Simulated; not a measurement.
# MnCl2: further runs on the relaxed cell, part 3 of 4

Aim: for MnCl2, see whether it has a gap, which orbitals make up the states near it and how charge is shared and see how the gap depends on the functional.

DFT PBE+D3(BJ), scalar-relativistic, plane waves, PAW. Steps at another level of theory say so in their titles or inputs.

### 5 Levels beside the edges (r2SCAN)

The COD entry's cell or inner coordinates are ideal or old and differ from later refinements, so a difference from it is no clean test against experiment.

input.yaml

```yaml
crystal:
  lattice:
    - [1.830288791, 1.0567177262, 5.8190612679]
    - [-1.830288791, 1.0567177262, 5.8190612679]
    - [0.0, -2.1134354524, 5.8190612679]
  atoms:
    - { symbol: Mn, position: [0.0, 0.0, 0.0], spin: 4.0 }
    - { symbol: Cl, position: [0.2537277762, 0.2537277762, 0.2537277762] }
    - { symbol: Cl, position: [0.7462722238, 0.7462722238, 0.7462722238] }
basis:
  ecutwfc: 500
kpoints:
  mp_grid: { grid: [9, 9, 9] }
hamiltonian:
  xc: r2scan
scf:
  occupations: { method: gaussian, width: 0.02 }
output:
  forces: false
  stress: false
  eigenvalues: true
  populations: true
  eigenstates:
    kpoints:
      - [0.5, 0.5, 0.5]
      - [0.50582599, 0.49417401, 0.5]
      - [0.49417401, 0.50582599, 0.5]
      - [0.503363637, 0.503363637, 0.493272726]
      - [0.496636363, 0.496636363, 0.506727274]
      - [0.518522647, 0.518522647, 0.518522647]
      - [0.481477353, 0.481477353, 0.481477353]
      - [0.506498048, 0.498258853, 0.495243099]
      - [0.493501952, 0.501741147, 0.504756901]
      - [0.517217087, 0.508977892, 0.51309749]
      - [0.482782913, 0.491022108, 0.48690251]
      - [0.51547594, 0.51547594, 0.508340588]
      - [0.48452406, 0.48452406, 0.491659412]
      - [0.515999689, 0.509272415, 0.506810062]
      - [0.484000311, 0.490727585, 0.493189938]
      - [0.0, 0.5, 0.5]
      - [0.00582599, 0.49417401, 0.5]
      - [-0.00582599, 0.50582599, 0.5]
      - [0.003363637, 0.503363637, 0.493272726]
      - [-0.003363637, 0.496636363, 0.506727274]
      - [0.018522647, 0.518522647, 0.518522647]
      - [-0.018522647, 0.481477353, 0.481477353]
      - [0.006498048, 0.498258853, 0.495243099]
      - [-0.006498048, 0.501741147, 0.504756901]
      - [0.017217087, 0.508977892, 0.51309749]
      - [-0.017217087, 0.491022108, 0.48690251]
      - [0.01547594, 0.51547594, 0.508340588]
      - [-0.01547594, 0.48452406, 0.491659412]
      - [0.015999689, 0.509272415, 0.506810062]
      - [-0.015999689, 0.490727585, 0.493189938]
    e_range: [-4.218462, 4.218462]
magnetization:
  spin_polarized: true
checkpoint:
  read: start.run
  write: ck
  compress: false
  write_wavefunctions: false
  write_every: 100000
```

Output:

```text
Warning: RAYON_NUM_THREADS=1 ignored (pool sized by the plan → 1); use --threads N
basis.fft_grid_basis auto: the FFT boxes are laid along the combinations [[1, 0, -1], [0, 1, -1], [0, 0, 1]] of the cell's own vectors, 3.661, 3.661 and 6.191 Å long. The dense box has 27×27×48 points. Along the cell's own vectors, as sized, it would have 48×48×48, 3.16 times as many. Of the 12 symmetry operations that the crystal satisfies within crystal.symmetry.tolerance (time reversal apart; of a slab, those that keep its plane) the dense box along the cell's own vectors carries 12, and the one as laid loses 8 of those. basis.fft_grid_basis: typed keeps the cell's own vectors: state it where this run's energies or levels are differenced outside the engine with another run's, or held beside a run that keeps those vectors.
Engine: dft, x86_64-unknown-linux-gnu
Pseudopotentials: kind: paw
Pseudopotential: Mn, paw, valence charge 15, recommended cutoff 500 eV (meta_gga), Mn.paw
Pseudopotential: Cl, paw, valence charge 7, recommended cutoff 500 eV (meta_gga), Cl.paw
Functional definition: r2SCAN
  parameter k0 = 0.174
  parameter k1 = 0.065
  parameter a1 = 4.9479
  exchange = r2scan_x(k0 = k0, k1 = k1, a1 = a1)
  correlation = r2scan_c
Crystal: 3 atoms, lattice volume = 67.528 Å³
Basis set: ecut = 500 eV, 1725 PW (Γ), FFT grids on a1−a3, a2−a3, a3, exchange–correlation on 108×108×192 points (64 copies of the dense FFT grid, shifted against one another)
Bands: 21, of which v1, the nominal top of the filled ones, is band 15 counted from 1 (14 counted from 0)
Symmetry: 12 space group operations
Space group: R-3m (ITA 166), of the structure as read, at distance tolerance 4.1e-5 Å
Magnetic group: BNS 166.97 (UNI 1327), of the structure as read, at distance tolerance 4.1e-5 Å
k-points: 85 of 729
Non-local potential: Mn, projectors of the file, l = 0: 3, l = 1: 2, l = 2: 3, l = 3: 1
Non-local potential: Cl, projectors of the file, l = 0: 2, l = 1: 2, l = 2: 2
PAW form: soft (Blöchl's): semilocal exchange-correlation on the pseudo side does not see the compensation charge
PAW frozen core: Mn, regenerated for the run's functional (the file was generated under x = pbe(κ = 0.804, μ = 0.2195149727645171), c = pbe(β = 0.06672455060314922))
PAW frozen core: Cl, regenerated for the run's functional (the file was generated under x = pbe(κ = 0.804, μ = 0.2195149727645171), c = pbe(β = 0.06672455060314922))
PAW one-centre angular grid: Mn, 590 points (default); XC on 160 Gauss nodes
PAW one-centre angular grid: Cl, 302 points (default); XC on 160 Gauss nodes
Initial density: read from a saved state, or passed on in memory by an earlier SCF of this step, an earlier step, the calling program or the single point that the run made first
Stability of the state it starts from, as read at its close in the collinear treatment: not read, because the mixer in use, unlike msr1, does not test its closes by its own steps (another_mixer); its run was given moments
Starting moments: Σ|m| = 4 μB on 1 of 3 sites; this step starts from the density that it was given
Initial wavefunctions: pseudopotential atomic-orbital guess
Functional: x = r2scan, c = r2scan; τ floored in thin density (d = 2e-4 eV/Å³)
iter 1 solved again at ethr=2.13e-7 eV; its pass at ethr=3.10e-3 eV (dr2=6.18e-5 eV) is discarded
SCF iter   1: F=—  HF=-6075.875607 eV  |F-HF|=—  |Δ(HF+E_count)|=         —  Δρ=1.36e-6 (↑1.36e-6 ↓1.02e-6)  dr2=3.38e-9  dr2_τ=1.21e-10  dr2_m=1.65e-10  M=5.000 μB ∫|m|=5.001 μB  β_m=1.20  ethr=2.13e-7  ⟨swp⟩=3.2  Hψ=27490  notcnv=0
eigensolver tolerance schedule: the retry pair's looser diagonalisation over-reported the residual by 18250.63 of it (diagonalisation noise at an unbounded share of the residual, at the tolerance the schedule requests for it); recorded, not acted on — ethr = c·dr2/N_el stays at c = 1.0e-1
preconditioner: auto → none  [insulator: Δε(μ)=2.739 eV  Ē_g=11.796 eV  σ=0.020 eV  W_gap=1.00  n_scr=16 (ndim 8)  ℏωp=20.7 eV  f_vac=0.092  D(μ)=0.00/eV (n_scr^D=0)  ε∞_Penn≈4.1]
SCF iter   2: F=-6075.875607 eV  HF=-6075.875607 eV  |F-HF|=6.56e-9  |Δ(HF+E_count)|=   3.88e-8  Δρ=8.02e-7 (↑8.02e-7 ↓7.53e-7)  dr2=4.30e-10  dr2_τ=4.21e-11  dr2_m=4.42e-11  M=5.000 μB ∫|m|=5.001 μB  ethr=1.17e-11  ⟨swp⟩=5.8  Hψ=13725  notcnv=0
SCF 1 converged in 2 iterations: F = -6075.875607 eV  dr2 = 4.30e-10
this state was not tested for a lower state beside it, because the mixer in use, unlike msr1, does not test its closes by its own steps (another_mixer; see scf.mixing.algorithm and scf.lower_state_search)
NSCF: frozen V_eff on 30 k-points
SCF converged after 2 iterations
Magnetization: 5.0000 μB (17.0000 up, 12.0000 down)
Absolute magnetization: 5.0008 μB (∫|ρ↑−ρ↓|, with the PAW one-centre terms)
Spin contamination: 0.0066 ħ² per cell (⟨S²⟩ above its minimum at these occupations)
Per-site moments (μB) at R_I (Å): [(4.450605914394879, 1.0433758798443504), (0.10287216405525977, 1.0433758798443507), (0.10287216405525884, 1.0433758798443504)]
Free energy (F): -6075.875607 eV
Harris-Foulkes:  -6075.875607 eV  (|F-HF|=6.56e-9)
Internal energy: -6075.875607 eV  (E = F + TS)
E sigma→0 (E₀):  -6075.875607 eV
Fermi energy:    5.937682 eV
--- Per-component energies (eV) ---
  E_band       = -430.701291
  E_kinetic    = 620.264823
  E_local      = -3587.880116  (includes V_loc(G=0)·N_el)
  E_nonlocal   = 314.164376
  E_hartree    = 1471.979742
  E_xc         = -314.648346
  E_vxc        = -425.552553  (∫ρ·V_xc dr)
  E_paw        = -2653.146838  (= ΣΔE_a)
  E_vpaw       = -320.330308  (= ΣTr[D̂ρ^β])
  E_aug_tail   = 0.000070  (compensation charges beyond the density's cutoff)
  E_vtau       = 24.673386  (kinetic-family band-sum trace: ∫τ·v_τ [+ j·A + Jᵃ·Aᵃ] dr)
  E_ewald      = -1926.053462
  E_core_change = -0.555857  (= ΣΔE_core)
  E_smearing   = -0.000000  (= −TS)
  E_closure    = -0.000000  (closes the sum)
  Σ components = -6075.875607   (vs F -6075.875607, Δ=0.00e0)
--- Band table (eV; the first three rows and the last of 170) ---
  k-point 0 ↑: bands = ["-79.6750", "-47.1738", "-47.1648", "-47.1648", "-11.5417", "-10.6919", "-0.7404", "0.4110", "0.4110", "2.2782", "2.2782", "2.5821", "2.5821", "2.7470", "2.8791", "4.5033", "4.5033", "8.7691", "10.4414", "13.6450", "13.6450"]
  k-point 1 ↑: bands = ["-79.6750", "-47.1737", "-47.1656", "-47.1650", "-11.4717", "-10.6798", "-0.6219", "0.3374", "0.4412", "1.8084", "2.0221", "2.4783", "2.7726", "2.7842", "2.9299", "4.3233", "4.4448", "9.2532", "10.9311", "13.0762", "13.9145"]
  k-point 2 ↑: bands = ["-79.6748", "-47.1734", "-47.1675", "-47.1655", "-11.2832", "-10.6532", "-0.3254", "0.2008", "0.5073", "0.9073", "1.7240", "2.3431", "2.5207", "2.8721", "2.9800", "4.1219", "4.3542", "10.2304", "11.6368", "12.7748", "14.4968"]
  k-point 84 ↓: bands = ["-73.2640", "-40.7872", "-40.7845", "-40.7836", "-11.1286", "-10.6866", "0.6399", "1.2924", "1.7947", "2.1858", "2.3746", "2.5439", "7.7824", "7.9356", "8.1192", "8.7755", "8.9206", "11.6244", "11.8297", "14.4205", "14.7570"]
--- Löwdin populations: 3 sites ---
  site symbol       q [e]    m [muB]
     0     Mn     13.7810     4.7034
     1     Cl      7.5388     0.1370
     2     Cl      7.5388     0.1370
  spilling = 0.004875 (of n_electrons = 29.000000)
```

Wall time 22 s (1 thread of an x86-64 CPU, shared host); peak memory 0.64 GiB.

The search puts the valence top at k = (0.500, 0.500, 0.500) and the conduction bottom at (0.000, 0.500, 0.500), 2.72 eV apart.

Curvature masses (electron masses; step 0.02 1/Å; n/a where the band is flat or the point is no extremum):

```csv
carrier,band,x,y,z,[110],[101],[011],[111]
hole,17 up,3.55,3.61,7.32,3.58,4.81,5.80,3.88
hole,16 up,0.60,0.60,7.32,0.60,1.11,1.07,0.89
electron,13 dn,1.46,0.86,2.15,1.97,2.47,1.39,3.17
```

[end of part 3 of 4]
